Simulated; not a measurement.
# An interface of Au on ZnSe, part 3 of 4

This session takes ZnSe and sets out to find the bulk's equilibrium cell, relax bulk Au, strain Au to the base's plane, then build the interface, and read its line-up and energy.

DFT PBE, scalar-relativistic, plane waves, PAW. Earlier steps stand in the parts before.

## Step 10: Variant: dr2_threshold 1.0e-09

input.yaml reads:

```yaml
crystal:
  lattice:
    - [0.0, 2.8658805351, 2.8658805351]
    - [2.8658805351, 0.0, 2.8658805351]
    - [2.8658805351, 2.8658805351, 0.0]
  atoms:
    - { symbol: Zn, position: [0.0, 0.0, 0.0] }
    - { symbol: Se, position: [0.25, 0.25, 0.25] }
basis:
  ecutwfc: 420
kpoints:
  mp_grid: { grid: [8, 8, 8] }
hamiltonian:
  xc: pbe
scf:
  occupations: { method: gaussian, width: 0.02 }
  convergence: { dr2_threshold: 1.0e-09 }
output:
  forces: true
  eigenvalues: true
  stress: true
```

Command:

```bash
$ dft run input.yaml --threads 4 --pin off --max-ram 8192MiB --backend cpu --events-out ev --progress --plain --runs-dir out
```

Standard output:

```text
Warning: output.stress: scf.convergence.dr2_threshold = 1e-9 eV is looser than the 2e-10 eV advised for a printed stress (1e-10 eV for each atom of the cell: 2). What an SCF threshold leaves in a stress goes as its square root, and in the free energy as the threshold itself, and one threshold admits the most on a small cell: of the crystals measured, under no hybrid functional and no lock of the moments, on runs that ended without the residual-converged pass, on stresses that held no estimate of that error, the worst erred by over 100 MPa in a component at 1e-7 eV an atom and by under 5 at 1e-10. Set scf.convergence.dr2_threshold to 2e-10 eV or tighter. The threshold is an SCF's pass mark: one that does not reach it within its budget of iterations ends unconverged, or closes short of it on a stop that the run arms, and scf.convergence.dr2_threshold's page says what that costs each kind of run
Warning: RAYON_NUM_THREADS=4 ignored (pool sized by the plan → 4); use --threads N
Engine: dft, aarch64-unknown-linux-gnu
Pseudopotentials: kind: paw
Pseudopotential: Zn, paw, valence charge 12, recommended cutoff 420 eV (normal), Zn.paw
Pseudopotential: Se, paw, valence charge 16, recommended cutoff 420 eV (normal), Se.paw
Functional definition: PBE
  parameter kappa = 0.804
  parameter beta = 0.06672455060314922
  exchange = pbe_x(kappa = kappa, mu = beta*pi^2/3)
  correlation = pbe_c(beta = beta)
Crystal: 2 atoms, lattice volume = 47.077 Å³
Basis set: ecut = 420 eV, 941 PW (Γ), exchange–correlation on 60×60×60 points (8 copies of the dense FFT grid, shifted against one another)
Bands: 18, of which v1, the nominal top of the filled ones, is band 14 counted from 1 (13 counted from 0)
Symmetry: 24 space group operations
Space group: F-43m (ITA 216), of the structure as read, at distance tolerance 3.6e-5 Å
k-points: 29 of 512 (time reversal used)
Non-local potential: Zn, projectors of the file, l = 0: 2, l = 1: 2, l = 2: 3, l = 3: 1
Non-local potential: Se, projectors of the file, l = 0: 2, l = 1: 2, l = 2: 3, l = 3: 1
PAW form: soft (Blöchl's): semilocal exchange-correlation on the pseudo side does not see the compensation charge
PAW one-centre angular grid: Zn, 590 points (default); XC on 64 Gauss nodes
PAW one-centre angular grid: Se, 590 points (default); XC on 64 Gauss nodes
Initial density: superposition of atomic densities (neutral atoms: chi_scale 0, normalization atom), corrected by the library's trained network
Initial wavefunctions: pseudopotential atomic-orbital guess
Functional: x = pbe(κ = 0.804, μ = 0.2195149727645171), c = pbe(β = 0.06672455060314922)
SCF iter   1: F=—  HF=-8789.536567 eV  |F-HF|=—  |Δ(HF+E_count)|=         —  Δρ=7.92e-4  dr2=4.92e-4  ethr=1.77e-3  ⟨swp⟩=6.1  Hψ=2655  notcnv=0
preconditioner: auto → none  [insulator: Δε(μ)=1.147 eV  Ē_g=11.755 eV  σ=0.020 eV  W_gap=1.00  n_scr=14 (ndim 8)  ℏωp=23.0 eV  f_vac=0.132  D(μ)=0.00/eV (n_scr^D=0)  ε∞_Penn≈4.8]
SCF iter   2: F=—  HF=-8789.536331 eV  |F-HF|=—  |Δ(HF+E_count)|=   2.36e-4  Δρ=4.00e-4  dr2=3.93e-5  ethr=1.76e-6  ⟨swp⟩=2.1  Hψ=1053  notcnv=0
SCF iter   3: F=—  HF=-8789.536353 eV  |F-HF|=—  |Δ(HF+E_count)|=   2.11e-5  Δρ=1.84e-4  dr2=1.06e-5  ethr=1.40e-7  ⟨swp⟩=2.0  Hψ=754  notcnv=0
SCF iter   4: F=—  HF=-8789.536355 eV  |F-HF|=—  |Δ(HF+E_count)|=   2.46e-6  Δρ=7.73e-5  dr2=1.26e-6  ethr=3.80e-8  ⟨swp⟩=2.0  Hψ=754  notcnv=0
SCF iter   5: F=—  HF=-8789.536360 eV  |F-HF|=—  |Δ(HF+E_count)|=   5.16e-6  Δρ=8.34e-6  dr2=2.90e-8  ethr=4.49e-9  ⟨swp⟩=2.0  Hψ=783  notcnv=0
SCF iter   6: F=—  HF=-8789.536360 eV  |F-HF|=—  |Δ(HF+E_count)|=   9.12e-8  Δρ=2.80e-6  dr2=2.81e-9  ethr=1.03e-10  ⟨swp⟩=2.0  Hψ=785  notcnv=0
SCF iter   7: F=-8789.536360 eV  HF=-8789.536360 eV  |F-HF|=1.11e-10  |Δ(HF+E_count)|=   3.61e-9  Δρ=5.14e-7  dr2=9.34e-11  ethr=3.57e-12  ⟨swp⟩=4.3  Hψ=1877  notcnv=0
SCF 1 converged in 7 iterations: F = -8789.536360 eV  dr2 = 9.34e-11
SCF converged after 7 iterations
Free energy (F): -8789.536360 eV
Harris-Foulkes:  -8789.536360 eV  (|F-HF|=1.11e-10)
Internal energy: -8789.536360 eV  (E = F + TS)
E sigma→0 (E₀):  -8789.536360 eV
Fermi energy:    6.901393 eV
--- Per-component energies (eV) ---
  E_band       = -391.591272
  E_kinetic    = 249.347872
  E_local      = -4441.493265  (includes V_loc(G=0)·N_el)
  E_nonlocal   = 18.688432
  E_hartree    = 2055.207290
  E_xc         = -241.035439
  E_vxc        = -149.663494  (∫ρ·V_xc dr)
  E_paw        = -3739.765579  (= ΣΔE_a)
  E_vpaw       = -178.884627  (= ΣTr[D̂ρ^β])
  E_aug_tail   = -0.000935  (compensation charges beyond the density's cutoff)
  E_ewald      = -2690.484736
  E_smearing   = -0.000000  (= −TS)
  E_closure    = -0.000000  (closes the sum)
  Σ components = -8789.536360   (vs F -8789.536360, Δ=0.00e0)
--- Forces (eV/Å), atoms counted from 1 ---
  atom   1  Zn     0.00000000    -0.00000000    -0.00000000
  atom   2  Se    -0.00000000     0.00000000    -0.00000000
  max |Σ_I F_I| component: 1.85e-16 eV/Å
--- Stress (GPa, compression-positive) ---
        0.032326      -0.000000       0.000000
       -0.000000       0.032326       0.000000
       -0.000000       0.000000       0.032326
  P = ⅓ Tr σ = 0.0323 GPa (0.323 kbar)
--- Band table (eV; the first three rows and the last of 29) ---
  k-point 0: bands = ["-40.4588", "-40.4588", "-40.4588", "-40.4550", "-40.4550", "-6.7271", "-0.0995", "-0.0995", "-0.0995", "0.2415", "0.2415", "6.3239", "6.3239", "6.3239", "7.4785", "12.1430", "12.1430", "12.1430"]
  k-point 1: bands = ["-40.4588", "-40.4588", "-40.4588", "-40.4550", "-40.4550", "-6.6329", "-0.0907", "-0.0848", "-0.0848", "0.2403", "0.2403", "5.0283", "6.1814", "6.1814", "8.4733", "12.0593", "12.3854", "12.3854"]
  k-point 2: bands = ["-40.4588", "-40.4588", "-40.4588", "-40.4550", "-40.4550", "-6.3893", "-0.0526", "-0.0526", "-0.0325", "0.2417", "0.2417", "3.3646", "5.8752", "5.8752", "8.9830", "12.7531", "12.7531", "12.7942"]
  k-point 28: bands = ["-40.4588", "-40.4587", "-40.4585", "-40.4550", "-40.4549", "-5.7421", "0.0155", "0.0905", "0.2138", "0.2155", "0.5153", "1.8032", "3.6996", "3.8172", "11.7196", "11.8073", "13.2178", "14.0402"]
```

Run time: 1.4 s. Hardware: 4 threads of Arm Neoverse N1, shared host; peak memory 0.34 GiB.

```csv
run,ending,energy change,pressure (GPa),gap (eV),force (eV/Å),cycles,time
step 9,converged,0,0.0,1.15,0.00,6,2.9 s
variant,converged,0.0 meV/atom,0.0,1.15,0.00,7,1.4 s
```

Same state: the changed convergence setting leaves the energy within 0.5 meV/atom.

This run fixes the bulk's energy and where its band edges lie against its mean electrostatic potential. Its energy with the smearing taken to zero: -4394.7682 eV/atom.

## Step 11: The film's bulk on the base's lattice

The (100) plane of Au is fitted to the (100) plane of ZnSe, a strain of -2.5 % along x and -2.5 % along y; the third vector and the atoms relax.

input.yaml reads:

```yaml
crystal:
  lattice:
    - [4.0529671209, 0.0, 0.0]
    - [0.0, 4.0529671209, 0.0]
    - [-2.0264835605, 0.0, 2.1437015027]
  atoms:
    - { symbol: Au, position: [0.0, 0.0, 0.0] }
    - { symbol: Au, position: [0.5, 0.5, 0.0] }
basis:
  ecutwfc: 420
kpoints:
  mp_grid: { grid: [9, 9, 16] }
hamiltonian:
  xc: pbe
scf:
  occupations: { method: gaussian, width: 0.1 }
output:
  forces: true
  stress: true
  eigenvalues: true
relax:
  adjacent_minimum: "off"
  f_tol: 0.01
  max_steps: 50
  cell: { fix: [a, b, gamma], stress_tol: 0.1 }
```

Command:

```bash
$ dft run input.yaml --threads 4 --pin off --max-ram 8192MiB --backend cpu --events-out ev --progress --plain --runs-dir out
```

Standard output:

```text
Warning: crystal.symmetry: narrowed to the stabiliser of the k-point mesh — unitary ops 16 → 8; excluded 8 operations that carry a point of the 9×9×16 mesh (shift [0, 0, 0]) off the mesh (the run samples exactly the mesh kpoints.mp_grid names, as under crystal.symmetry.detect: false, and its converged state has the mesh's symmetry, not the crystal's; ε∞, the Born charges and the force constants of a linear response (`dielectric:` by the response, `phonons.method: dfpt`) are averaged over those of the crystal's operations that the state keeps within a tolerance, where `mesh_tensors`, `unaveraged_element` or `gamma_mean_max_change_ev_ang2` stands beside them; a row that `dielectric.field_direction` solves alone is averaged likewise, with nothing beside; a Γ-centred mesh of equal divisions is mapped onto itself by every operation and keeps the whole group, as does a half-shifted one under kpoints.further_shifts: images)
Warning: RAYON_NUM_THREADS=4 ignored (pool sized by the plan → 4); use --threads N
Engine: dft, aarch64-unknown-linux-gnu
Pseudopotentials: kind: paw
Pseudopotential: Au, paw, valence charge 19, recommended cutoff 420 eV (normal), Au.paw
Functional definition: PBE
  parameter kappa = 0.804
  parameter beta = 0.06672455060314922
  exchange = pbe_x(kappa = kappa, mu = beta*pi^2/3)
  correlation = pbe_c(beta = beta)
Crystal: 2 atoms, lattice volume = 35.214 Å³
Basis set: ecut = 420 eV, 685 PW (Γ), exchange–correlation on 60×60×40 points (8 copies of the dense FFT grid, shifted against one another)
Bands: 23, of which v1, the nominal top of the filled ones, is band 19 counted from 1 (18 counted from 0)
Symmetry: 8 space group operations
k-points: 365 of 1296
Non-local potential: Au, projectors of the file, l = 0: 3, l = 1: 2, l = 2: 2, l = 3: 1
PAW form: soft (Blöchl's): semilocal exchange-correlation on the pseudo side does not see the compensation charge
PAW one-centre angular grid: Au, 590 points (default); XC on 64 Gauss nodes
Initial density: superposition of atomic densities (neutral atoms: chi_scale 0, normalization atom), corrected by the library's trained network
Initial wavefunctions: pseudopotential atomic-orbital guess
Functional: x = pbe(κ = 0.804, μ = 0.2195149727645171), c = pbe(β = 0.06672455060314922)
SCF iter   1: F=—  HF=-26298.642322 eV  |F-HF|=—  |Δ(HF+E_count)|=         —  Δρ=1.53e-3  dr2=1.68e-4  ethr=1.77e-3  ⟨swp⟩=4.6  Hψ=31059  notcnv=0
preconditioner: auto → Kerker (q_TF=auto, 2.763 Å⁻¹)  [metal: Δε(μ)=0.006 eV  Ē_g=10.673 eV  σ=0.100 eV  W_gap=0.03  n_scr=14 (ndim 8)  ℏωp=29.4 eV  f_vac=0.000  D(μ)=0.74/eV (n_scr^D=2)]
SCF iter   2: F=—  HF=-26298.643636 eV  |F-HF|=—  |Δ(HF+E_count)|=   1.31e-3  Δρ=8.64e-4  dr2=5.60e-5  ethr=4.42e-7  ⟨swp⟩=2.7  Hψ=19304  notcnv=0
SCF iter   3: F=—  HF=-26298.643816 eV  |F-HF|=—  |Δ(HF+E_count)|=   1.80e-4  Δρ=8.06e-5  dr2=1.12e-6  ethr=1.47e-7  ⟨swp⟩=2.0  Hψ=12372  notcnv=0
iter 4 did not close the SCF: its close was put off for the readings that it lacked (scf_convergence_deferred on its scf_iter line)
SCF iter   4: F=-26298.643817 eV  HF=-26298.643817 eV  |F-HF|=4.53e-8  |Δ(HF+E_count)|=   9.53e-7  Δρ=2.21e-5  dr2=9.84e-8  ethr=2.95e-9  ⟨swp⟩=2.1  Hψ=11565  notcnv=0
iter 5 did not close the SCF: its close was put off for the readings that it lacked (scf_convergence_deferred on its scf_iter line)
SCF iter   5: F=-26298.643817 eV  HF=-26298.643817 eV  |F-HF|=1.81e-9  |Δ(HF+E_count)|=   5.08e-8  Δρ=4.21e-6  dr2=3.96e-9  ethr=2.59e-10  ⟨swp⟩=2.6  Hψ=12371  notcnv=0
SCF iter   6: F=-26298.643817 eV  HF=-26298.643817 eV  |F-HF|=4.00e-11  |Δ(HF+E_count)|=   2.19e-9  Δρ=9.27e-7  dr2=2.61e-10  ethr=1.04e-11  ⟨swp⟩=2.4  Hψ=27005  notcnv=0
SCF 1 converged in 6 iterations: F = -26298.643817 eV  dr2 = 2.61e-10
relax step   1: F+E_penalty+E_count = -26298.64381730 eV  Δ(F+E_penalty+E_count) = +0.000e0 eV  max|allowed force component| = 8.677e-30 eV/Å  Δτ_max = 0.0000 Å  P = +2.976 GPa  Ω = 35.214 Å³  fix = [a, b, gamma]  reactions: a +3.776, b +3.517 GPa  (6 SCF iters, dr2 threshold 1.00e-7 eV, accepted)
Crystal: 2 atoms, lattice volume = 35.792 Å³
Basis set: ecut = 420 eV, 693 PW (Γ), exchange–correlation on 60×60×40 points (8 copies of the dense FFT grid, shifted against one another)
Initial density: handed on by an earlier stage of this run
Initial wavefunctions: those handed on with the density
iter 1 solved again at ethr=1.15e-6 eV; its pass at ethr=3.10e-3 eV (dr2=4.38e-4 eV) is discarded
SCF iter   1: F=—  HF=-26298.645253 eV  |F-HF|=—  |Δ(HF+E_count)|=         —  Δρ=1.65e-3  dr2=5.92e-4  ethr=1.15e-6  ⟨swp⟩=2.0  Hψ=47220  notcnv=0
preconditioner: auto → Kerker (q_TF=auto, 2.756 Å⁻¹)  [metal: Δε(μ)=0.043 eV  Ē_g=10.529 eV  σ=0.100 eV  W_gap=0.24  n_scr=14 (ndim 8)  ℏωp=29.1 eV  f_vac=0.000  D(μ)=0.75/eV (n_scr^D=2)]
SCF iter   2: F=—  HF=-26298.645138 eV  |F-HF|=—  |Δ(HF+E_count)|=   1.15e-4  Δρ=9.21e-4  dr2=1.72e-4  ethr=1.15e-6  ⟨swp⟩=1.1  Hψ=8591  notcnv=0
SCF iter   3: F=—  HF=-26298.645096 eV  |F-HF|=—  |Δ(HF+E_count)|=   4.18e-5  Δρ=1.32e-4  dr2=3.72e-6  ethr=4.54e-7  ⟨swp⟩=2.6  Hψ=12400  notcnv=0
SCF iter   4: F=—  HF=-26298.645097 eV  |F-HF|=—  |Δ(HF+E_count)|=   1.11e-6  Δρ=3.16e-5  dr2=2.00e-7  ethr=9.79e-9  ⟨swp⟩=2.2  Hψ=12509  notcnv=0
SCF iter   5: F=-26298.645097 eV  HF=-26298.645097 eV  |F-HF|=5.35e-10  |Δ(HF+E_count)|=   1.03e-7  Δρ=7.04e-6  dr2=1.62e-8  ethr=5.26e-10  ⟨swp⟩=4.1  Hψ=27672  notcnv=0
SCF 2 converged in 5 iterations: F = -26298.645097 eV  dr2 = 1.62e-8
relax step   2: F+E_penalty+E_count = -26298.64509724 eV  Δ(F+E_penalty+E_count) = -1.280e-3 eV  max|allowed force component| = 0.000e0 eV/Å  Δτ_max = 0.0000 Å  P = +0.588 GPa  Ω = 35.792 Å³  energy of the carried Pulay correction = -1.943e-4 eV  fix = [a, b, gamma]  reactions: a +1.265, b +1.302 GPa  (5 SCF iters, dr2 threshold 2.00e-7 eV, accepted)
Crystal: 2 atoms, lattice volume = 35.604 Å³
Basis set: ecut = 420 eV, 689 PW (Γ), exchange–correlation on 60×60×40 points (8 copies of the dense FFT grid, shifted against one another)
iter 1 solved again at ethr=4.97e-7 eV; its pass at ethr=3.10e-3 eV (dr2=1.89e-4 eV) is discarded
SCF iter   1: F=—  HF=-26298.645679 eV  |F-HF|=—  |Δ(HF+E_count)|=         —  Δρ=5.27e-4  dr2=6.13e-5  ethr=4.97e-7  ⟨swp⟩=2.5  Hψ=41549  notcnv=0
preconditioner: auto → Kerker (q_TF=auto, 2.758 Å⁻¹)  [metal: Δε(μ)=0.013 eV  Ē_g=10.565 eV  σ=0.100 eV  W_gap=0.07  n_scr=14 (ndim 8)  ℏωp=29.2 eV  f_vac=0.000  D(μ)=0.77/eV (n_scr^D=2)]
SCF iter   2: F=—  HF=-26298.645665 eV  |F-HF|=—  |Δ(HF+E_count)|=   1.43e-5  Δρ=2.92e-4  dr2=1.69e-5  ethr=1.61e-7  ⟨swp⟩=1.2  Hψ=9069  notcnv=0
SCF iter   3: F=—  HF=-26298.645661 eV  |F-HF|=—  |Δ(HF+E_count)|=   3.96e-6  Δρ=4.57e-5  dr2=5.98e-7  ethr=4.46e-8  ⟨swp⟩=2.4  Hψ=12977  notcnv=0
SCF iter   4: F=-26298.645661 eV  HF=-26298.645661 eV  |F-HF|=1.44e-8  |Δ(HF+E_count)|=   2.86e-8  Δρ=1.40e-5  dr2=3.24e-8  ethr=5.26e-10  ⟨swp⟩=4.6  Hψ=31013  notcnv=0
SCF 3 converged in 4 iterations: F = -26298.645661 eV  dr2 = 3.24e-8
relax step   3: F+E_penalty+E_count = -26298.64566064 eV  Δ(F+E_penalty+E_count) = -5.634e-4 eV  max|allowed force component| = 7.889e-30 eV/Å  Δτ_max = 0.0000 Å  P = +1.332 GPa  Ω = 35.604 Å³  energy of the carried Pulay correction = -1.314e-4 eV  fix = [a, b, gamma]  reactions: a +2.042, b +1.993 GPa  (4 SCF iters, dr2 threshold 2.00e-7 eV, accepted)
Initial wavefunctions: pseudopotential atomic-orbital guess (no wavefunctions were taken with the density)
iter 1 solved again at ethr=1.34e-9 eV; its pass at ethr=3.10e-3 eV (dr2=5.09e-7 eV) is discarded
SCF iter   1: F=—  HF=-26298.645735 eV  |F-HF|=—  |Δ(HF+E_count)|=         —  Δρ=2.05e-4  dr2=3.93e-7  ethr=1.34e-9  ⟨swp⟩=4.1  Hψ=60363  notcnv=0
preconditioner: auto → Kerker (q_TF=auto, 2.758 Å⁻¹)  [metal: Δε(μ)=0.015 eV  Ē_g=10.567 eV  σ=0.100 eV  W_gap=0.08  n_scr=14 (ndim 8)  ℏωp=29.2 eV  f_vac=0.000  D(μ)=0.77/eV (n_scr^D=2)]
SCF iter   2: F=—  HF=-26298.645774 eV  |F-HF|=—  |Δ(HF+E_count)|=   3.88e-5  Δρ=1.04e-4  dr2=1.09e-7  ethr=1.03e-9  ⟨swp⟩=1.0  Hψ=8395  notcnv=0
SCF iter   3: F=—  HF=-26298.645788 eV  |F-HF|=—  |Δ(HF+E_count)|=   1.40e-5  Δρ=2.22e-6  dr2=1.45e-9  ethr=2.86e-10  ⟨swp⟩=1.0  Hψ=8395  notcnv=0
SCF iter   4: F=—  HF=-26298.645788 eV  |F-HF|=—  |Δ(HF+E_count)|=  5.06e-10  Δρ=8.50e-7  dr2=2.06e-10  ethr=3.82e-12  ⟨swp⟩=2.1  Hψ=14094  notcnv=0
SCF iter   5: F=-26298.645788 eV  HF=-26298.645788 eV  |F-HF|=2.18e-11  |Δ(HF+E_count)|=  1.35e-10  Δρ=1.43e-7  dr2=5.96e-12  ethr=1.00e-12  ⟨swp⟩=4.2  Hψ=28307  notcnv=0
SCF 4 converged in 5 iterations: F = -26298.645788 eV  dr2 = 5.96e-12
relax step   4: F+E_penalty+E_count = -26298.64578827 eV  Δ(F+E_penalty+E_count) = -1.276e-4 eV  max|allowed force component| = 1.578e-30 eV/Å  Δτ_max = 0.0000 Å  P = +1.329 GPa  Ω = 35.604 Å³  fix = [a, b, gamma]  reactions: a +2.040, b +1.991 GPa  stress off target by 6.31e-2 GPa on what of the cell is left free  SCF on the basis re-selected at this cell (its energy is not comparable with the rows above)  (5 SCF iters)
basis re-selected at this cell: Δ(F+E_penalty+E_count) = -1.276e-4 eV, ΔP = -0.003 GPa vs the last step (what re-selecting the basis moved, of the pressure what is left beyond the Pulay correction that the steps carried, after the strain that the cell walked since its last selection, with what the two solves' SCF thresholds leave and, on support functions, any second-order correction that the steps lacked; it is no measure of the basis error at this ecutwfc). This SCF's stress stands 6.31e-2 GPa from its target on what of the cell is left free (relax.cell.stress_tol is 1.00e-1 GPa) and its largest allowed force component is 1.58e-30 eV/Å (relax.f_tol is 1.00e-2 eV/Å): within both
SCF converged after 5 iterations
Free energy (F): -26298.645788 eV
Harris-Foulkes:  -26298.645788 eV  (|F-HF|=2.18e-11)
Internal energy: -26298.641946 eV  (E = F + TS)
E sigma→0 (E₀):  -26298.643867 eV
Entropy (-TS):   -0.003843 eV (-1.921 meV/atom)
Fermi energy:    19.445701 eV
--- Per-component energies (eV) ---
  E_band       = -451.679924
  E_kinetic    = 1208.508628
  E_local      = -3538.660988  (includes V_loc(G=0)·N_el)
  E_nonlocal   = 148.644115
  E_hartree    = 1501.354107
  E_xc         = -455.518622
  E_vxc        = -549.790860  (∫ρ·V_xc dr)
  E_paw        = -19413.442865  (= ΣΔE_a)
  E_vpaw       = -723.091857  (= ΣTr[D̂ρ^β])
  E_aug_tail   = 0.002861  (compensation charges beyond the density's cutoff)
  E_ewald      = -5749.529181
  E_smearing   = -0.003843  (= −TS)
  E_closure    = 0.000000  (closes the sum)
  Σ components = -26298.645788   (vs F -26298.645788, Δ=0.00e0)
--- Forces (eV/Å), atoms counted from 1 ---
  atom   1  Au     0.00000000     0.00000000    -0.00000000
  atom   2  Au     0.00000000     0.00000000    -0.00000000
  max |Σ_I F_I| component: 3.16e-30 eV/Å
--- Stress (GPa, compression-positive) ---
        2.040233      -0.000000      -0.039092
       -0.000000       1.990763       0.000000
       -0.039092       0.000000      -0.042665
  P = ⅓ Tr σ = 1.3294 GPa (13.294 kbar)
--- Band table (eV; the first three rows and the last of 365) ---
  k-point 0: bands = ["-85.8424", "-85.8284", "-37.3893", "-37.3057", "-37.2641", "-37.2060", "-37.2059", "-37.2040", "10.0460", "12.8100", "13.1089", "14.6121", "15.2023", "15.2023", "16.0644", "16.6967", "17.4275", "17.5780", "18.0608", "20.9719", "25.4305", "28.9315", "29.0614"]
  k-point 1: bands = ["-85.8420", "-85.8284", "-37.3862", "-37.3089", "-37.2641", "-37.2107", "-37.2082", "-37.2076", "10.2057", "12.9079", "13.2047", "14.5424", "15.2760", "15.2760", "15.9789", "16.7256", "17.1449", "17.2857", "18.0609", "21.5145", "25.2692", "28.7473", "28.9826"]
  k-point 2: bands = ["-85.8409", "-85.8284", "-37.3772", "-37.3179", "-37.2643", "-37.2285", "-37.2142", "-37.2137", "10.6708", "13.1747", "13.4902", "14.3491", "15.4928", "15.4929", "15.7538", "16.2813", "16.8086", "16.9095", "18.0612", "22.6983", "24.9365", "27.9924", "28.9834"]
  k-point 364: bands = ["-85.8334", "-85.8327", "-37.3847", "-37.3785", "-37.2500", "-37.2429", "-37.2276", "-37.2219", "12.6236", "12.7864", "14.6713", "14.7294", "15.3333", "15.3371", "16.3741", "16.5228", "17.1085", "17.3519", "18.2117", "19.3328", "23.3106", "24.4826", "32.7882"]
--- Relaxed structure (3 steps of the walk, 3 accepted, 1 SCFs on fresh bases) ---
  F+E_penalty+E_count = -26298.64578827 eV   max|allowed force component| = 1.578e-30 eV/Å   (the final SCF, on the basis selected at the relaxed cell)
  cell:  # Å, volume = 35.6038 Å³
    - [4.052961933870906, 1.0495155883395144e-26, -0.006484264788718318]
    - [1.0495142451574587e-26, 4.0529671209, -5.136865941565508e-28]
    - [-2.0299106341300304, -5.510396700135729e-27, 2.1707081225472917]
  atoms:
    - { symbol: Au, position: [0.0, 0.0, 0.0] }
    - { symbol: Au, position: [0.5, 0.5, 0.0] }
```

Wall time 26 s (4 threads of Arm Neoverse N1, shared host); peak memory 0.53 GiB.

Relaxation path:

```csv
step,energy from step 1 (eV/cell),largest force component (eV/Å),pressure (GPa),volume (Å³)
1,0.0000,0.0000,2.98,35.21
2,-0.0013,0.0000,0.59,35.79
3,-0.0018,0.0000,1.33,35.60
4,-0.0020,0.0000,1.33,35.60
```

Step 1 is the start. Step 4 repeats the geometry before it on a plane-wave basis chosen anew for that cell, so its energy need not be comparable with the rows above.

|  | before | after | change |
| --- | --- | --- | --- |
| a (Å) | 4.053 | 4.053 | 0.0 % |
| b (Å) | 4.053 | 4.053 | 0.0 % |
| c (Å) | 2.950 | 2.972 | +0.7 % |
| β (°) | 133.39 | 133.17 | -0.2 % |
| volume (Å³/atom) | 17.61 | 17.80 | +1.1 % |
| shortest distance (Å) | 2.866 | 2.866 | 0.0 % |
| space group (0.01 Å) | I4/mmm | I4/mmm | same |

The pressure that remains comes from the held plane.

(Continued in part 4 of 4.)
